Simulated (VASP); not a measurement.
# CdSe (Cadmoselite) (P6_3mc) in VASP: single point with PBE

Aim: the single point of CdSe (Cadmoselite) with PBE.

Everything below comes from runs of VASP 6.6.1. Logs are shortened: lines on timing, memory, paths and dates and some standing lists are left out, and cuts for length are marked.

**Experimental background.**

From a printed reference work, data compilation, for a bulk crystal of CdSe at 2 K: band gap 1.841 eV.

The results are compared with them further down.

### 1 Starting point

Symmetry: P6_3mc, No. 186, hexagonal system. The conventional cell has a = 4.299 Å, b = 4.299 Å, c = 7.010 Å, α = 90.00°, β = 90.00°, γ = 120.00°. Around Cd (site symmetry 3m) lie 4 Se at 2.63 to 2.64 Å. Se (site symmetry 3m) has 4 Cd at 2.63 to 2.64 Å as nearest neighbours.

### 2 Single point, PBE

The input, INCAR:

```
  PREC = Accurate
  ENCUT = 520
  EDIFF = 1E-6
  ISMEAR = 0
  SIGMA = 0.02
  LREAL = F
  LASPH = T
  NELM = 60
  ALGO = Normal
  ISIF = 2
  LWAVE = F
  LCHARG = F
  GGA = PE
  NBANDS = 26
```

The input, KPOINTS:

```
regular mesh
0
Gamma
  9 9 4
```

The input, POSCAR:

```
CdSe
1.0
    4.2990000000      0.0000000000      0.0000000000
   -2.1495000000      3.7230432109      0.0000000000
    0.0000000000      0.0000000000      7.0100000000
Cd Se
2 2
Direct
    0.3333333333      0.6666666667      0.0004192959
    0.6666666667      0.3333333333      0.5004192959
    0.3333333333      0.6666666667      0.3763707041
    0.6666666667      0.3333333333      0.8763707041
```

Potentials or basis: VASP PAW PBE potentials, release 64 (Cd, Se).

Started as:

```
$ cat potpaw_PBE.64/Cd/POTCAR potpaw_PBE.64/Se/POTCAR > POTCAR
$ mpirun -np 1 vasp_std > vasp.out
```

OUTCAR:

```text
PREC = Accurate
   ENCUT = 520
   EDIFF = 1E-6
   ISMEAR = 0
   LREAL = F
   LASPH = T
   NELM = 60
   ISIF = 2
   GGA = PE

 ion  position               nearest neighbor table
   1  0.333  0.667  0.000-   4 2.63   4 2.63   4 2.63   3 2.64
   2  0.667  0.333  0.500-   3 2.63   3 2.63   3 2.63   4 2.64
   3  0.333  0.667  0.376-   2 2.63   2 2.63   2 2.63   1 2.64
   4  0.667  0.333  0.876-   1 2.63   1 2.63   1 2.63   2 2.64

  LATTYP: Found a hexagonal cell.
 ALAT       =     4.2990000000
 C/A-ratio  =     1.6306117702

  Lattice vectors:

 A1 = (   4.2990000000,   0.0000000000,   0.0000000000)
 A2 = (  -2.1495000000,   3.7230432109,   0.0000000000)
 A3 = (   0.0000000000,   0.0000000000,   7.0100000000)

Analysis of symmetry for initial positions (statically):
=====================================================================
 Subroutine PRICEL returns:
 Original cell was already a primitive cell.

 Routine SETGRP: Setting up the symmetry group for a
 hexagonal supercell.

 Subroutine GETGRP returns: Found 12 space group operations
 (whereof  6 operations were pure point group operations)
 out of a pool of 24 trial point group operations.

The static configuration has the point symmetry C_3v.
 The point group associated with its full space group is C_6v.

Analysis of symmetry for dynamics (positions and initial velocities):
=====================================================================
 Subroutine PRICEL returns:
 Original cell was already a primitive cell.

 Routine SETGRP: Setting up the symmetry group for a
 hexagonal supercell.

 Subroutine GETGRP returns: Found 12 space group operations
 (whereof  6 operations were pure point group operations)
 out of a pool of 24 trial point group operations.

The dynamic configuration has the point symmetry C_3v.
 The point group associated with its full space group is C_6v.

 Subroutine INISYM returns: Found 12 space group operations
 (whereof  6 operations are pure point group operations),
 and found     1 'primitive' translations

----------------------------------------------------------------------------------------

                                     Primitive cell

  volume of cell :     112.1976

  direct lattice vectors                    reciprocal lattice vectors
[... 84 lines left out ...]
   ICHARG =      2    charge: 1-file 2-atom 10-const
   ISPIN  =      1    spin polarized calculation?
   LNONCOLLINEAR =      F non collinear calculations
   LSORBIT =      F    spin-orbit coupling
   LASPH  =      T    aspherical Exc in radial PAW
   ENCUT  =  520.0 eV  38.22 Ry    6.18 a.u.   7.99  7.99 13.03*2*pi/ulx,y,z
   NELM   =     60;   NELMIN=  2; NELMDL= -5     # of ELM steps
   EDIFF  = 0.1E-05   stopping-criterion for ELM
   LREAL  =      F    real-space projection
   EDIFFG = 0.1E-04   stopping-criterion for IOM
   NSW    =      0    number of steps for IOM
   IBRION =     -1    ionic relax: 0-MD 1-quasi-New 2-CG
   NFREE  =      0    steps in history (QN), initial steepest desc. (CG)
   ISIF   =      2    stress and relaxation
   ISYM   =      2    0-nonsym 1-usesym 2-fastsym
   POTIM  = 0.5000    time-step for ionic-motion
   TEBEG  =    0.0;   TEEND  =   0.0 temperature during run
   PSTRESS=    0.0 pullay stress
   NELECT =      36.0000    total number of electrons
   NUPDOWN=      -1.0000    fix difference up-down
   EMIN   =  10.00;   EMAX   =-10.00  energy-range for DOS
   EFERMI =   0.00;   METHOD = LEGACY
   ISMEAR =     0;   SIGMA  =   0.02  broadening in eV -4-tet -1-fermi 0-gaus
   EFERMI_NEDOS =   21; number of points for ismear=-14 and -15
   IALGO  =     38    algorithm
   IMIX   =      4    mixing-type and parameters
     AMIX     =   0.40;   BMIX     =  1.00
     AMIX_MAG =   1.60;   BMIX_MAG =  1.00
  volume/ion in A,a.u.               =      28.05       189.29
  Fermi-wavevector in a.u.,A,eV,Ry     =   1.120765  2.117938 17.090465  1.256114
  Thomas-Fermi vector in A             =   2.257414
   LORBIT       =      0    0 simple, 1 ext, 2 COOP (PROOUT), +10 PAW based schemes
   GGA     = PE    functional components
   LHFCALC =     F    Hartree Fock is set to
   AEXX    =    0.0000 exact exchange contribution
   IVDW    =     0    specifies the selected vdW correction
   LEPSILON=     F    determine dielectric tensor
   LRPA    =     F    only Hartree local field effects (RPA)
 non-spin polarized calculation
 Gauss-broadening in eV      SIGMA  =   0.02
  energy-cutoff  :      520.00
  volume of cell :      112.20
 maximum number of plane-waves:      3042
 NGX is ok and might be reduce to    32
   NGX = 15   NGY = 15   NGZ = 27

 number of electron      35.9999997 magnetization

 Free energy of the ion-electron system (eV)
  ---------------------------------------------------
  ext. energy  EPLUGINS =         0.00000000
  ---------------------------------------------------
  free energy    TOTEN  =       -10.92156475 eV

  energy without entropy =      -10.92156475  energy(sigma->0) =      -10.92156475

 E-fermi :   1.0842     XC(G=0):  -8.8925

 val. band max:        0.9672446046   @ k =   0.0000   0.0000   0.0000
 cond. band min:       1.6415486909   @ k =   0.0000   0.0000   0.0000
 fundamental gap:      0.6743040863
 Fermi energy:         1.0842294443

 k-point     1 :       0.0000    0.0000    0.0000
  band No.  band energies     occupation
      1     -11.6486      2.00000
      2     -11.2682      2.00000
      3      -6.9680      2.00000
      4      -6.9622      2.00000
      5      -6.9622      2.00000
      6      -6.8939      2.00000
[... 685 lines left out ...]
     25       9.6012      0.00000
     26       9.6012      0.00000

 [... further k-points ...]
[... 5 lines left out ...]
  --------------------------------------------------------------------------------------
  -------------------------------------------------------------------------------------
  Total        2.3259921      2.3259921      2.3681546      0.0000000      0.0000000      0.0000000
  in kB       33.2150777     33.2150777     33.8171565      0.0000000      0.0000000      0.0000000
  external PRESSURE =      33.4157706 kB  Pullay stress =       0.0000000 kB

 VOLUME and BASIS-vectors are now :
 -----------------------------------------------------------------------------
  energy-cutoff  :      520.00
  volume of cell :      112.20
      direct lattice vectors                 reciprocal lattice vectors
     4.299000000  0.000000000  0.000000000     0.232612235  0.134298737  0.000000000
    -2.149500000  3.723043211  0.000000000     0.000000000  0.268597473  0.000000000
     0.000000000  0.000000000  7.010000000     0.000000000  0.000000000  0.142653352

 POSITION                                       TOTAL-FORCE (eV/Angst)
 -----------------------------------------------------------------------------------
     -0.00000      2.48203      0.00294        -0.000000     -0.000000      0.005519
      2.14950      1.24101      3.50794        -0.000000      0.000000      0.005519
     -0.00000      2.48203      2.63836         0.000000      0.000000     -0.005519
      2.14950      1.24101      6.14336        -0.000000      0.000000     -0.005519
 -----------------------------------------------------------------------------------
    total drift:                               -0.000000     -0.000000      0.000015

  FREE ENERGIE OF THE ION-ELECTRON SYSTEM (eV)
  ---------------------------------------------------
  free  energy   TOTEN  =       -10.9215647497 eV

  energy  without entropy=      -10.9215647497  energy(sigma->0) =      -10.92156475
```

stdout:

```text
POSCAR found type information on POSCAR CdSe
 POSCAR found :  2 types and       4 ions
 scaLAPACK will be used
 LDA part: xc-table for (Slater+PW92), standard interpolation
 POSCAR, INCAR and KPOINTS ok, starting setup
 FFT: planning ... GRIDC
 FFT: planning ... GRID_SOFT
 FFT: planning ... GRID
 WAVECAR not read
 entering main loop
```

Run time: 80 s. Hardware: 1 thread of Intel Xeon 6975P-C (Granite Rapids), shared host; peak memory 0.27 GiB.

Results:

| Quantity | Value |
| --- | --- |
| Free energy | -10.9216 eV |
| Pressure | 3.3 GPa |
| Largest force | 0.006 eV/Å |
| Band gap on the k mesh | 0.67 eV, direct |

Forces in eV/Å, atoms in the order of the input:
```
Cd   0.000  0.000  0.006
Cd   0.000  0.000  0.006
Se   0.000  0.000 -0.006
Se   0.000  0.000 -0.006
```

### 3 How close it comes

Step 2. Measured gap of CdSe: 1.841 eV (2 K; a printed reference work, data compilation). This calculation gives 0.67 eV (-1.17 eV). So large a miss can be the level of theory's own, or it may mean another phase, state or a wrong row. Spin-orbit coupling on Cd, Se is left out. The value is that of PBE, without temperature or zero-point motion. Semilocal functionals fall short of measured gaps as a rule.
